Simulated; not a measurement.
# HS: geometry optimisation from a Python script

What geometry does HS take? Aim: a geometry optimisation, for HS, run from a script.

Program: an electronic-structure code, driven from Python. Level of theory: CCSD(T)/def2-SVP. These are calculated values, not measurements.

**The experiment to reproduce.**

HS is a diatomic radical with a single S–H σ bond and an unpaired electron in a π orbital that is essentially a sulfur 3p lone-pair orbital. All values here are taken from reference works.

The ground-state bond length is 1.341 Å [9], in line with the usual equilibrium distance. The harmonic frequency of the same state is 2697.0 cm⁻¹ [9]; this is an older value, and later measurements run from about the same figure to some 15 cm⁻¹ above it. The bond dissociation energy D₀ is given as 3.53 eV [8], which is low against the usual value of about 3.6 eV. As a D₀, it is smaller than the well depth of a calculated potential curve by the zero-point energy, about 0.17 eV.

The bond is only weakly polar, with a dipole moment of 0.758 D [7].

Removing an electron from the π shell takes 10.4219 ± 0.0004 eV [4]. Adding one fills that shell and gives closed-shell HS⁻; the electron affinity is listed as 2.319 ± 0.01 eV [5] and as 2.314 eV [6], a difference that lies within the uncertainty of the first.

For the gas-phase enthalpy of formation, the values are 143.0 ± 0.8 kJ/mol at 298 K [3], 138.5 ± 8 kJ/mol at 298 K [2] and 145 ± 20 kJ/mol [1]. They span 6.5 kJ/mol and agree within their uncertainties, the first being much the most tightly bounded.

Sources

[1] a printed reference work, on thermochemical and electrochemical data tables
[2] a printed reference work, on heats of formation of free radicals
[3] a printed reference work, on enthalpies of formation of free radicals
[4] a printed reference work, on ionisation energies of gas-phase atoms and small molecules
[5] a printed reference work, on electron affinities from negative-ion charge transfer reactions
[6] a printed reference work, on electron affinities and ionization of atoms and molecules
[7] a printed reference work, on electric dipole moments of small molecules
[8] a printed reference work, on spectroscopic constants of diatomic molecules
[9] a printed reference work, on ab initio calculations of small molecule properties

The values used for the comparison:

From Liu, Meijer, Perez-Rios, Phys. Chem. Chem. Phys. 22 (2020) 24191, for the gas of HS: dipole moment 0.758 D.

The results are compared with them further down.

## Step 1: Starting point

Bond lengths: S1–H2 1.370 Å.

No structure file is read: the coordinates are typed or built in the script.

## Step 2: The script

opt_hs.py reads:

```python
import itertools
import warnings

import dft as az
from ase.data import atomic_numbers, covalent_radii
import numpy as np
import pandas as pd


def main() -> None:
    warnings.simplefilter("ignore", az.DeckWarning)

    geometry_ang = [
        ("S", (0.6852, 0.0, 0.0)),
        ("H", (-0.6852, 0.0, 0.0)),
    ]
    geometry = az.Crystal.molecule()
    for symbol, xyz in geometry_ang:
        geometry = geometry.atom(symbol, xyz)

    base = (
        geometry.calculation()
        .basis(gaussian="def2-SVP")
        .correlation("ccsd_t")
        .spin("collinear", total=1)
    )
    symbols = [site.symbol for site in geometry.cartesian_sites]
    start = np.array([site.position_ang for site in geometry.cartesian_sites], dtype=float)
    def progress(event):
        if event["event"] == "relax_step":
            row = event["data"]
            print(f"step {row['step']:3d}  E = {row['lagrangian_ev']:.6f} eV  largest force component {row['allowed_force_max_ev_ang']:.4f} eV/A")


    summary = base.relax(force_tolerance=0.02, max_steps=100).session().plan().execute(on_event=progress).report
    end = np.array(summary["positions_ang"])

    print("reference energy %16.6f eV" % summary["reference_energy_ev"])
    print("total energy     %16.6f eV" % summary["free_energy_ev"])
    print("occupied orbitals outside the frozen core (up, down):", summary["n_occupied"], " frozen:", summary["n_frozen"], " virtual:", summary["n_virtual"])

    radius = [covalent_radii[atomic_numbers[s]] for s in symbols]
    span = lambda where, i, j: np.linalg.norm(where[i] - where[j])
    bonded = [(i, j) for i, j in itertools.combinations(range(len(symbols)), 2) if min(span(start, i, j), span(end, i, j)) < 1.2 * (radius[i] + radius[j])]
    print("pair        before    after (A)")
    for i, j in bonded:
        print(f"{symbols[i]}{i}-{symbols[j]}{j}".ljust(10), f"{span(start, i, j):8.4f} {span(end, i, j):8.4f}")

    charges = summary["charge_distribution"]
    table = pd.DataFrame({"atom": symbols, "mulliken": charges["mulliken_charges_e"], "lowdin": charges["lowdin_charges_e"]})
    print(table.round(3).to_string())
    print("dipole (e A):", np.round(charges["dipole_moment_e_ang"], 4) + 0.0)
    with open("hs_opt.xyz", "w") as handle:
        handle.write(f"{len(symbols)}\nrelaxed HS\n")
        handle.writelines(f"{s:2s} {x:11.6f} {y:11.6f} {z:11.6f}\n" for s, (x, y, z) in zip(symbols, end))


if __name__ == "__main__":
    main()
```

## Step 3: What the engine is handed

The engine receives this input:

```yaml
crystal:
  periodic: [false, false, false]
  atoms:
    - { symbol: S, position_ang: [0.6852, 0.0, 0.0] }
    - { symbol: H, position_ang: [-0.6852, 0.0, 0.0] }
basis:
  gaussian:
    orbitals: def2-SVP
magnetization:
  spin_polarized: true
  initial_magnetization: 1.0
correlation:
  method: ccsd_t
relax:
  f_tol: 0.02
  max_steps: 100
```

## Step 4: Launch

Run with:

```sh
$ python opt_hs.py
```

The log of the run:

```text
step   1  E = -10832.671612 eV  largest force component 0.5246 eV/A
step   2  E = -10832.676461 eV  largest force component 0.1886 eV/A
step   3  E = -10832.677142 eV  largest force component 0.0057 eV/A
reference energy    -10829.042438 eV
total energy        -10832.677142 eV
occupied orbitals outside the frozen core (up, down): [4, 3]  frozen: 5  virtual: [14, 15]
pair        before    after (A)
S0-H1        1.3704   1.3495
  atom  mulliken  lowdin
0    S    -0.055   0.076
1    H     0.055  -0.076
dipole (e A): [-0.1976  0.      0.    ]
```

Wall time 1.4 s (1 thread of Intel Xeon 6975P-C (Granite Rapids), shared host); peak memory 0.21 GiB.

hs_opt.xyz, as written:

```xyz
2
relaxed HS
S     0.674744    0.000000   -0.000000
H    -0.674744   -0.000000    0.000000
```

Lines on the test bed's own set-up are left out of the output.

## Step 5: What the engine kept of the run

From the engine's report, whether the script printed it or not:

```csv
item,value
SCF cycles in all,117
orbitals (without the frozen core),18
total energy (eV),-10832.67714
```

## Step 6: The relaxation, step by step

Step by step:

| step | E - E(step 1) (eV) | largest force component (eV/Å) |
| --- | --- | --- |
| 1 | 0.0000 | 0.5246 |
| 2 | -0.0048 | 0.1886 |
| 3 | -0.0055 | 0.0057 |

Step 1 is the start.

Before: Bond lengths: S1–H2 1.370 Å.

After: Bond lengths: S1–H2 1.349 Å.

## Step 7: Outcome

| quantity | value |
| --- | --- |
| total energy | -10832.6771 eV |
| dipole moment | 0.95 D |
| <S²> of the mean field (pure state) | 0.758 (0.75) |
| moves of the relaxation | 2 |
| energy gained | 0.006 eV |
| last largest force component | 0.0057 eV/Å |

After 2 moves the largest shift is 0.010 Å. Against the measured dipole moment of HS, 0.758 D (Liu, Meijer, Perez-Rios, Phys. Chem. Chem. Phys. 22 (2020) 24191), the calculated 0.95 D is off by +25.2 %. Reading the output:
- The end point is the stationary point reached from this start; no frequency run checks that it is a minimum, and the basis set is modest.
- The species is open-shell (spin multiplicity 2).
- The Löwdin charges here are taken after orthogonalising the functions within each atom; they differ from plain Löwdin charges, and their signs can be unphysical.
